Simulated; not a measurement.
# Sn: the equilibrium cell

The equilibrium cell and energy of Sn in the structure given, which may be a polymorph.

Method: DFT PBE+D3(BJ), scalar-relativistic, plane waves, PAW.

**The experiment to reproduce.**

Gray tin (α-Sn): measured properties of the diamond-structure phase

In gray tin each atom is bound covalently to four tetrahedral neighbours in the diamond structure (Fd-3m), and reference works give a cubic lattice constant of 6.4892 Å at room temperature [4] and a density of 5.75 g/cm³ [7]. This open structure is the stable one only below the transition to metallic white tin at 286.2 K, so gray tin at room temperature is metastable.

The two phases lie close in energy. Forming gray tin from white tin at the transition has a compiled enthalpy of −2.25 kJ/mol [2]. That figure includes the thermal and zero-point energies of both phases, whose difference is not negligible beside so small a quantity, and it should not be equated with a static energy difference.

The lattice vibrations were measured on a bulk crystal at 90 K by inelastic neutron scattering, and the frequencies are quoted here from a compilation. The optical mode at Γ lies at 6.00 ± 0.06 THz [1]. At X the modes are TA 1.25 ± 0.06, LA/LO 4.67 ± 0.06 and TO 5.51 ± 0.08 THz; at L they are TA 1.00 ± 0.04, LA 4.15 ± 0.04, LO 4.89 ± 0.08 and TO 5.74 ± 0.12 THz [1]. The compiled molar heat capacity at constant pressure is 19.09 J/(mol K) at 100 K [1] and 25.656 J/(mol K) at the transition [2]. A compiled standard entropy of 44.8 J/(mol K) [8] is slightly above the usual value, near 44.

The bonding leaves no gap between filled and empty states: the compiled band gap at 300 K is 0.0 eV [6], as expected of a zero-gap semimetal. The light electron at Γ8 has a density-of-states mass of 0.0236 ± 0.0002 m₀ at 1.3 K [10]. Interband magnetoreflection gives hole masses of 0.195 m₀ at Γ8 and 0.058 m₀ at Γ7 [10]. Infrared reflectance at room temperature gives a high-frequency dielectric constant of 24 [9].

At higher energies, reflectance shows a valence-band splitting of 0.47 eV in the E1 peak [14]. The same compilation places the X4 to X1 transition at 3.5 eV at room temperature [14], but this is an old assignment of the E2 peak, and the number is safer as a peak position than as a level separation at X.

One value comes from a strained film. For 20 nm of α-Sn grown by molecular-beam epitaxy on InSb(100), under about 0.22 % in-plane compression, conversion electron Mössbauer spectroscopy at room temperature gives a ¹¹⁹Sn isomer shift of 2.13 ± 0.01 mm/s relative to SnO₂ [5]. The α-Sn peak dominates the spectra, with a small SnO₂ peak beside it [5].

Some values filed under gray tin belong to white tin and are no test of the diamond structure. Among them are the superconducting critical temperature of 3.722 ± 0.001 K [13], the resistivity of 11.4 × 10⁻⁶ Ω cm at 20 °C [11] and the sublimation enthalpy of 301.2 ± 1.7 kJ/mol at 298.15 K [3]. A linear expansion coefficient of 21.2 × 10⁻⁶ /K at room temperature [12] probably belongs there too, since gray tin expands far less.

Sources

[1] a printed reference work, on heat capacities and phonon frequencies of group IV semiconductors
[2] a printed reference work, on thermodynamic properties of polymorphic elements and minerals
[3] a printed reference work, on standard thermochemical values of elements and compounds
[4] a printed reference work, on crystal structure and properties of common semiconductors
[5] "Structural and electronic properties of the pure and stable elemental 3D topological Dirac semimetal $\alpha$-Sn" (2019, arXiv:1912.01470)
[6] a printed reference work, on band gaps and properties of common semiconductors
[7] a printed reference work, on properties of elemental and III-V semiconductors
[8] a printed reference work, on standard thermodynamic properties of inorganic and organic substances
[9] a printed reference work, on dielectric, optical and structural data of semiconductors
[10] a printed reference work, on effective masses and transport in group IV semiconductors
[11] a printed reference work, on electrical resistivities of metals, alloys and insulators
[12] a printed reference work, on dielectric and thermal expansion data for electronic materials
[13] a printed reference work, on critical temperatures and properties of superconducting elements
[14] a printed reference work, on interband reflectance and modulation spectroscopy of semiconductors

The values used for the comparison:

“Unusual Valence State in the Antiperovskites Sr3SnO and Sr3PbO Revealed by X-ray Photoelectron Spectroscopy”, 2019, arxiv:1909.12270 quotes, for a bulk crystal of Sn: lattice constant a 6.489 Å.

The runs below are set against these values where they give the same quantity.

### 1 The system as given

Symmetry: Fd-3m, No. 227, cubic system. Conventional cell: a = 6.570 Å, b = 6.570 Å, c = 6.570 Å, α = 90.00°, β = 90.00°, γ = 90.00°. Sn (site symmetry -43m) has 4 Sn at 2.84 Å as nearest neighbours.

Structure file:

```
CELL_PARAMETERS angstrom
0.00000 3.28499 3.28499
3.28499 0.00000 3.28499
3.28499 3.28499 0.00000
ATOMIC_POSITIONS crystal
Sn 0.00000 0.00000 0.00000
Sn 0.25000 0.25000 0.25000
```

The structure comes from the Materials Project (structure only).

### 2 Quick check of gap, pressure and forces

The input, input.yaml:

```yaml
crystal:
  lattice:
    - [0.0, 3.284986997, 3.284986997]
    - [3.284986997, 0.0, 3.284986997]
    - [3.284986997, 3.284986997, 0.0]
  atoms:
    - { symbol: Sn, position: [0.0, 0.0, 0.0] }
    - { symbol: Sn, position: [0.25, 0.25, 0.25] }
basis:
  ecutwfc: 420
kpoints:
  mp_grid: { grid: [6, 6, 6] }
hamiltonian:
  xc: pbe
  dispersion: d3bj
scf:
  occupations: { method: gaussian, width: 0.1 }
output:
  forces: true
  stress: true
  eigenvalues: true
```

Standard output:

```text
[... 29 lines left out ...]
SCF 1 converged in 6 iterations: F = -12048.969964 eV  dr2 = 2.14e-10
SCF converged after 6 iterations
Free energy (F): -12048.969964 eV
Harris-Foulkes:  -12048.969964 eV  (|F-HF|=1.13e-10)
Internal energy: -12048.968756 eV  (E = F + TS)
E sigma→0 (E₀):  -12048.969360 eV
Entropy (-TS):   -0.001209 eV (-0.604 meV/atom)
Fermi energy:    7.295961 eV
--- Per-component energies (eV) ---
  E_band       = -258.713045
  E_kinetic    = 374.093160
  E_local      = -2347.252846  (includes V_loc(G=0)·N_el)
  E_nonlocal   = -63.989863
  E_hartree    = 1342.407739
  E_xc         = -763.810381
  E_vxc        = -190.659604  (∫ρ·V_xc dr)
  E_paw        = -8275.764652  (= ΣΔE_a)
  E_vpaw       = -715.718585  (= ΣTr[D̂ρ^β])
  E_aug_tail   = -0.000001  (compensation charges beyond the density's cutoff)
  E_ewald      = -2314.061594
  E_disp       = -0.590318  (pairwise vdW)
  E_smearing   = -0.001209  (= −TS)
  E_closure    = 0.000000  (closes the sum)
  Σ components = -12048.969964   (vs F -12048.969964, Δ=0.00e0)
--- Forces (eV/Å), atoms counted from 1 ---
  atom   1  Sn     0.00000000     0.00000000     0.00000000
  atom   2  Sn    -0.00000000    -0.00000000     0.00000000
  max |Σ_I F_I| component: 4.63e-18 eV/Å
--- Stress (GPa, compression-positive) ---
        0.112619       0.000000      -0.000000
        0.000000       0.112619       0.000000
       -0.000000       0.000000       0.112619
  P = ⅓ Tr σ = 0.1126 GPa (1.126 kbar)
--- Band table (eV; the first three rows and the last of 16) ---
  k-point 0: bands = ["-14.2378", "-14.2378", "-14.2378", "-14.1835", "-14.1835", "-13.9026", "-13.9026", "-13.9026", "-13.8979", "-13.8979", "-2.9871", "6.4876", "7.4608", "7.4608", "7.4608", "9.5280", "9.5280", "9.5280"]
  k-point 1: bands = ["-14.2524", "-14.2524", "-14.2319", "-14.1623", "-14.1623", "-13.9318", "-13.9318", "-13.9100", "-13.8728", "-13.8728", "-2.7306", "4.5370", "7.0410", "7.0410", "7.8436", "10.0695", "10.0695", "10.6310"]
  k-point 2: bands = ["-14.2667", "-14.2667", "-14.2194", "-14.1369", "-14.1369", "-13.9535", "-13.9535", "-13.9253", "-13.8572", "-13.8572", "-2.0287", "2.3353", "6.5105", "6.5105", "7.4683", "10.5589", "10.5589", "12.8940"]
  k-point 15: bands = ["-14.2968", "-14.2968", "-14.1249", "-14.1249", "-14.0426", "-14.0426", "-13.9957", "-13.9957", "-13.8224", "-13.8224", "0.0259", "0.0259", "4.6020", "4.6020", "9.6443", "9.6443", "12.6291", "12.6291"]
```

It took 0.38 s on 2 threads of an x86-64 CPU, shared host; peak memory 0.44 GiB.

Read-out: pressure 0.1 GPa, largest force 0.00 eV/Å, gap on this mesh none (metal). By this gap the next run takes a mesh of 12×12×12.

### 3 The relaxation

Changes to input.yaml since step 2:

```diff
@@ -11,3 +11,3 @@
 kpoints:
-  mp_grid: { grid: [6, 6, 6] }
+  mp_grid: { grid: [12, 12, 12] }
 hamiltonian:
@@ -21 +21,6 @@
   eigenvalues: true
+relax:
+  adjacent_minimum: "off"
+  f_tol: 0.005
+  max_steps: 80
+  cell: { stress_tol: 0.05 }
```

Standard output:

```text
Warning: RAYON_NUM_THREADS=2 ignored (pool sized by the plan → 2); use --threads N
Engine: dft, x86_64-unknown-linux-gnu
Pseudopotentials: kind: paw
Pseudopotential: Sn, paw, valence charge 14, recommended cutoff 420 eV (normal), Sn.paw
Functional definition: PBE
  parameter kappa = 0.804
  parameter beta = 0.06672455060314922
  exchange = pbe_x(kappa = kappa, mu = beta*pi^2/3)
  correlation = pbe_c(beta = beta)
Crystal: 2 atoms, lattice volume = 70.898 Å³
Basis set: ecut = 420 eV, 1411 PW (Γ), exchange–correlation on 64×64×64 points (8 copies of the dense FFT grid, shifted against one another)
Bands: 18, of which v1, the nominal top of the filled ones, is band 14 counted from 1 (13 counted from 0)
Symmetry: 48 space group operations
Space group: Fd-3m (ITA 227), of the structure as read, at distance tolerance 4.1e-5 Å
k-points: 72 of 1728
Non-local potential: Sn, projectors of the file, l = 0: 2, l = 1: 2, l = 2: 2, l = 3: 2
PAW form: soft (Blöchl's): semilocal exchange-correlation on the pseudo side does not see the compensation charge
PAW one-centre angular grid: Sn, 590 points (default); XC on 64 Gauss nodes
Initial density: superposition of atomic densities (neutral atoms: chi_scale 0, normalization atom), corrected by the library's trained network
Initial wavefunctions: pseudopotential atomic-orbital guess
Functional: x = pbe(κ = 0.804, μ = 0.2195149727645171), c = pbe(β = 0.06672455060314922)
SCF iter   1: F=—  HF=-12049.003632 eV  |F-HF|=—  |Δ(HF+E_count)|=         —  Δρ=7.78e-4  dr2=7.60e-4  ethr=1.77e-3  ⟨swp⟩=5.9  Hψ=6779  notcnv=0
preconditioner: auto → none  [insulator: Δε(μ)=0.115 eV  Ē_g=20.009 eV  σ=0.100 eV  W_gap=0.53  n_scr=14 (ndim 8)  ℏωp=23.3 eV  f_vac=0.105  D(μ)=0.24/eV (n_scr^D=0)  ε∞_Penn≈2.4]
SCF iter   2: F=—  HF=-12049.002694 eV  |F-HF|=—  |Δ(HF+E_count)|=   9.38e-4  Δρ=4.23e-4  dr2=2.29e-4  ethr=2.72e-6  ⟨swp⟩=2.0  Hψ=2885  notcnv=0
SCF iter   3: F=—  HF=-12049.002880 eV  |F-HF|=—  |Δ(HF+E_count)|=   1.86e-4  Δρ=2.88e-4  dr2=4.76e-5  ethr=8.17e-7  ⟨swp⟩=2.0  Hψ=2305  notcnv=0
SCF iter   4: F=—  HF=-12049.002865 eV  |F-HF|=—  |Δ(HF+E_count)|=   1.43e-5  Δρ=8.69e-5  dr2=4.84e-6  ethr=1.70e-7  ⟨swp⟩=2.0  Hψ=2258  notcnv=0
SCF iter   5: F=—  HF=-12049.002870 eV  |F-HF|=—  |Δ(HF+E_count)|=   4.50e-6  Δρ=2.22e-5  dr2=2.42e-7  ethr=1.73e-8  ⟨swp⟩=2.0  Hψ=2306  notcnv=0
SCF iter   6: F=-12049.002870 eV  HF=-12049.002870 eV  |F-HF|=1.40e-8  |Δ(HF+E_count)|=   9.50e-8  Δρ=4.92e-6  dr2=1.24e-8  ethr=3.57e-10  ⟨swp⟩=6.0  Hψ=6124  notcnv=0
SCF 1 converged in 6 iterations: F = -12049.002870 eV  dr2 = 1.24e-8
relax step   1: F+E_penalty+E_count = -12049.00286971 eV  Δ(F+E_penalty+E_count) = +0.000e0 eV  max|allowed force component| = 4.626e-18 eV/Å  Δτ_max = 0.0000 Å  P = +0.060 GPa  Ω = 70.898 Å³  (6 SCF iters, dr2 threshold 1.00e-7 eV, accepted)
Crystal: 2 atoms, lattice volume = 71.050 Å³
Initial density: handed on by an earlier stage of this run
Initial wavefunctions: those handed on with the density
iter 1 solved again at ethr=3.49e-8 eV; its pass at ethr=3.10e-3 eV (dr2=9.78e-6 eV) is discarded
SCF iter   1: F=—  HF=-12049.002863 eV  |F-HF|=—  |Δ(HF+E_count)|=         —  Δρ=6.39e-5  dr2=3.14e-6  ethr=3.49e-8  ⟨swp⟩=3.0  Hψ=7828  notcnv=0
preconditioner: auto → none  [insulator: Δε(μ)=0.121 eV  Ē_g=20.017 eV  σ=0.100 eV  W_gap=0.56  n_scr=14 (ndim 8)  ℏωp=23.3 eV  f_vac=0.095  D(μ)=0.24/eV (n_scr^D=0)  ε∞_Penn≈2.4]
SCF iter   2: F=—  HF=-12049.002862 eV  |F-HF|=—  |Δ(HF+E_count)|=   7.76e-7  Δρ=3.16e-5  dr2=6.86e-7  ethr=1.12e-8  ⟨swp⟩=1.1  Hψ=1300  notcnv=0
SCF iter   3: F=-12049.002862 eV  HF=-12049.002862 eV  |F-HF|=2.21e-9  |Δ(HF+E_count)|=   2.89e-7  Δρ=3.36e-6  dr2=4.38e-9  ethr=3.20e-11  ⟨swp⟩=5.0  Hψ=6634  notcnv=0
SCF 2 converged in 3 iterations: F = -12049.002862 eV  dr2 = 4.38e-9
relax step   2: F+E_penalty+E_count = -12049.00286217 eV  Δ(F+E_penalty+E_count) = +7.540e-6 eV  max|allowed force component| = 1.821e-17 eV/Å  Δτ_max = 0.0000 Å  P = -0.024 GPa  Ω = 71.050 Å³  energy of the carried Pulay correction = -2.447e-5 eV  (3 SCF iters, dr2 threshold 8.95e-9 eV, accepted)
Initial wavefunctions: pseudopotential atomic-orbital guess (no wavefunctions were taken with the density)
iter 1 solved again at ethr=3.43e-7 eV; its pass at ethr=3.10e-3 eV (dr2=9.60e-5 eV) is discarded
SCF iter   1: F=—  HF=-12049.002888 eV  |F-HF|=—  |Δ(HF+E_count)|=         —  Δρ=5.32e-6  dr2=8.04e-9  ethr=3.43e-7  ⟨swp⟩=2.7  Hψ=9744  notcnv=0
eigensolver tolerance schedule: the retry pair's looser diagonalisation over-reported the residual by 11945.11 of it (diagonalisation noise at an unbounded share of the residual, at the tolerance the schedule requests for it); recorded, not acted on — ethr = c·dr2/N_el stays at c = 1.0e-1
SCF iter   2: F=—  HF=-12049.002886 eV  |F-HF|=—  |Δ(HF+E_count)|=   1.86e-6  Δρ=1.71e-6  dr2=1.39e-9  ethr=2.87e-11  ⟨swp⟩=3.9  Hψ=3393  notcnv=0
SCF iter   3: F=—  HF=-12049.002886 eV  |F-HF|=—  |Δ(HF+E_count)|=  9.35e-10  Δρ=9.21e-7  dr2=3.86e-10  ethr=4.98e-12  ⟨swp⟩=3.0  Hψ=2372  notcnv=0
SCF iter   4: F=—  HF=-12049.002886 eV  |F-HF|=—  |Δ(HF+E_count)|=  5.31e-10  Δρ=3.13e-7  dr2=3.56e-11  ethr=1.38e-12  ⟨swp⟩=2.0  Hψ=1585  notcnv=0
SCF iter   5: F=-12049.002886 eV  HF=-12049.002886 eV  |F-HF|=1.82e-12  |Δ(HF+E_count)|=  4.18e-11  Δρ=7.80e-8  dr2=1.96e-12  ethr=1.00e-12  ⟨swp⟩=7.0  Hψ=5989  notcnv=0
SCF 3 converged in 5 iterations: F = -12049.002886 eV  dr2 = 1.96e-12
relax step   3: F+E_penalty+E_count = -12049.00288630 eV  Δ(F+E_penalty+E_count) = -2.413e-5 eV  max|allowed force component| = 8.963e-18 eV/Å  Δτ_max = 0.0000 Å  P = -0.024 GPa  Ω = 71.050 Å³  stress off target by 2.43e-2 GPa  SCF on the basis re-selected at this cell (its energy is not comparable with the rows above)  (5 SCF iters)
basis re-selected at this cell: Δ(F+E_penalty+E_count) = -2.413e-5 eV, ΔP = +0.000 GPa vs the last step (what re-selecting the basis moved, of the pressure what is left beyond the Pulay correction that the steps carried, after the strain that the cell walked since its last selection, with what the two solves' SCF thresholds leave and, on support functions, any second-order correction that the steps lacked; it is no measure of the basis error at this ecutwfc). This SCF's stress stands 2.43e-2 GPa from its target on what of the cell is left free (relax.cell.stress_tol is 5.00e-2 GPa) and its largest allowed force component is 8.96e-18 eV/Å (relax.f_tol is 5.00e-3 eV/Å): within both
SCF converged after 5 iterations
Free energy (F): -12049.002886 eV
Harris-Foulkes:  -12049.002886 eV  (|F-HF|=1.82e-12)
Internal energy: -12049.001666 eV  (E = F + TS)
E sigma→0 (E₀):  -12049.002276 eV
Entropy (-TS):   -0.001220 eV (-0.610 meV/atom)
Fermi energy:    7.334171 eV
--- Per-component energies (eV) ---
  E_band       = -259.636381
  E_kinetic    = 373.933411
  E_local      = -2349.554927  (includes V_loc(G=0)·N_el)
  E_nonlocal   = -64.031579
  E_hartree    = 1343.055687
  E_xc         = -763.821846
  E_vxc        = -190.656172  (∫ρ·V_xc dr)
  E_paw        = -8275.591863  (= ΣΔE_a)
  E_vpaw       = -715.438513  (= ΣTr[D̂ρ^β])
  E_aug_tail   = -0.000001  (compensation charges beyond the density's cutoff)
  E_ewald      = -2312.401620
  E_disp       = -0.588929  (pairwise vdW)
  E_smearing   = -0.001220  (= −TS)
  E_closure    = 0.000000  (closes the sum)
  Σ components = -12049.002886   (vs F -12049.002886, Δ=0.00e0)
--- Forces (eV/Å), atoms counted from 1 ---
  atom   1  Sn    -0.00000000     0.00000000    -0.00000000
  atom   2  Sn    -0.00000000     0.00000000     0.00000000
  max |Σ_I F_I| component: 1.85e-17 eV/Å
--- Stress (GPa, compression-positive) ---
       -0.024285       0.000000      -0.000000
       -0.000000      -0.024285       0.000000
       -0.000000       0.000000      -0.024285
  P = ⅓ Tr σ = -0.0243 GPa (-0.243 kbar)
--- Band table (eV; the first three rows and the last of 72) ---
  k-point 0: bands = ["-14.2707", "-14.2707", "-14.2707", "-14.2164", "-14.2164", "-13.9373", "-13.9373", "-13.9373", "-13.9327", "-13.9327", "-3.0067", "6.4385", "7.4273", "7.4273", "7.4273", "9.4969", "9.4969", "9.4969"]
  k-point 1: bands = ["-14.2756", "-14.2756", "-14.2691", "-14.2097", "-14.2097", "-13.9511", "-13.9511", "-13.9392", "-13.9201", "-13.9201", "-2.9420", "5.6778", "7.2949", "7.2949", "7.7684", "9.6687", "9.6687", "9.7638"]
  k-point 2: bands = ["-14.2851", "-14.2851", "-14.2647", "-14.1954", "-14.1954", "-13.9663", "-13.9663", "-13.9446", "-13.9078", "-13.9078", "-2.7508", "4.5008", "7.0094", "7.0094", "7.8057", "10.0367", "10.0367", "10.5918"]
  k-point 71: bands = ["-14.3327", "-14.3327", "-14.1428", "-14.1428", "-14.0805", "-14.0805", "-14.0411", "-14.0411", "-13.8544", "-13.8544", "0.0122", "0.0122", "4.4625", "4.4625", "10.6528", "10.6528", "11.3665", "11.3665"]
--- Relaxed structure (2 steps of the walk, 2 accepted, 1 SCFs on fresh bases) ---
  F+E_penalty+E_count = -12049.00288630 eV   max|allowed force component| = 8.963e-18 eV/Å   (the final SCF, on the basis selected at the relaxed cell)
  cell:  # Å, volume = 71.0503 Å³
    - [3.2542708100719885e-35, 3.2873451483441607, 3.2873451483441607]
    - [3.2873451483441607, 3.2542708100719885e-35, 3.2873451483441607]
    - [3.2873451483441607, 3.2873451483441607, -2.5476860164477947e-35]
  atoms:
    - { symbol: Sn, position: [-1.6412852655719537e-36, 2.1756572125023573e-36, -3.244401106363164e-36] }
    - { symbol: Sn, position: [0.25, 0.25, 0.25] }
```

Run time: 3.1 s. Hardware: 2 threads of an x86-64 CPU, shared host; peak memory 0.53 GiB.

Relaxation path:

```
step  energy from step 1 (eV/cell)  largest force component (eV/Å)  pressure (GPa)  volume (Å³)
   1                        0.0000                          0.0000            0.06        70.90
   2                        0.0000                          0.0000           -0.02        71.05
   3                        0.0000                          0.0000           -0.02        71.05
```

Step 1 is the start. Step 3 repeats the geometry before it on a plane-wave basis chosen anew for that cell, so its energy need not be comparable with the rows above.

Lengths and angles in the start's conventional setting:

|  | before | after | change |
| --- | --- | --- | --- |
| a (Å) | 6.570 | 6.575 | +0.1 % |
| b (Å) | 6.570 | 6.575 | +0.1 % |
| c (Å) | 6.570 | 6.575 | +0.1 % |
| volume (Å³/atom) | 35.45 | 35.53 | +0.2 % |
| shortest distance (Å) | 2.845 | 2.847 | +0.1 % |
| space group (0.01 Å) | Fd-3m | Fd-3m | same |

The run keeps the 48 symmetry operations of the start, so it could not have lowered the symmetry.

### 4 Outcome

| quantity | value |
| --- | --- |
| relaxed cell (conventional) | a = 6.575 Å, b = 6.575 Å, c = 6.575 Å, α = 90.00°, β = 90.00°, γ = 90.00° |
| space group (0.01 Å) | Fd-3m (No. 227) |
| volume | 35.53 Å³/atom |
| energy, smearing taken to zero | -6024.5011 eV/atom |
| gap on the mesh | none (metal) |
| remaining pressure | -0.02 GPa |

Relaxation left the volume within 0.5 % of the start. A measured lattice constant a of Sn is 6.489 Å (quoted in “Unusual Valence State in the Antiperovskites Sr3SnO and Sr3PbO Revealed by X-ray Photoelectron Spectroscopy”, 2019, arxiv:1909.12270); the calculated 6.575 Å misses it by +1.3 %. That is the cell relaxed with PBE+D3(BJ), without thermal expansion or zero-point motion. The mesh shows no gap.
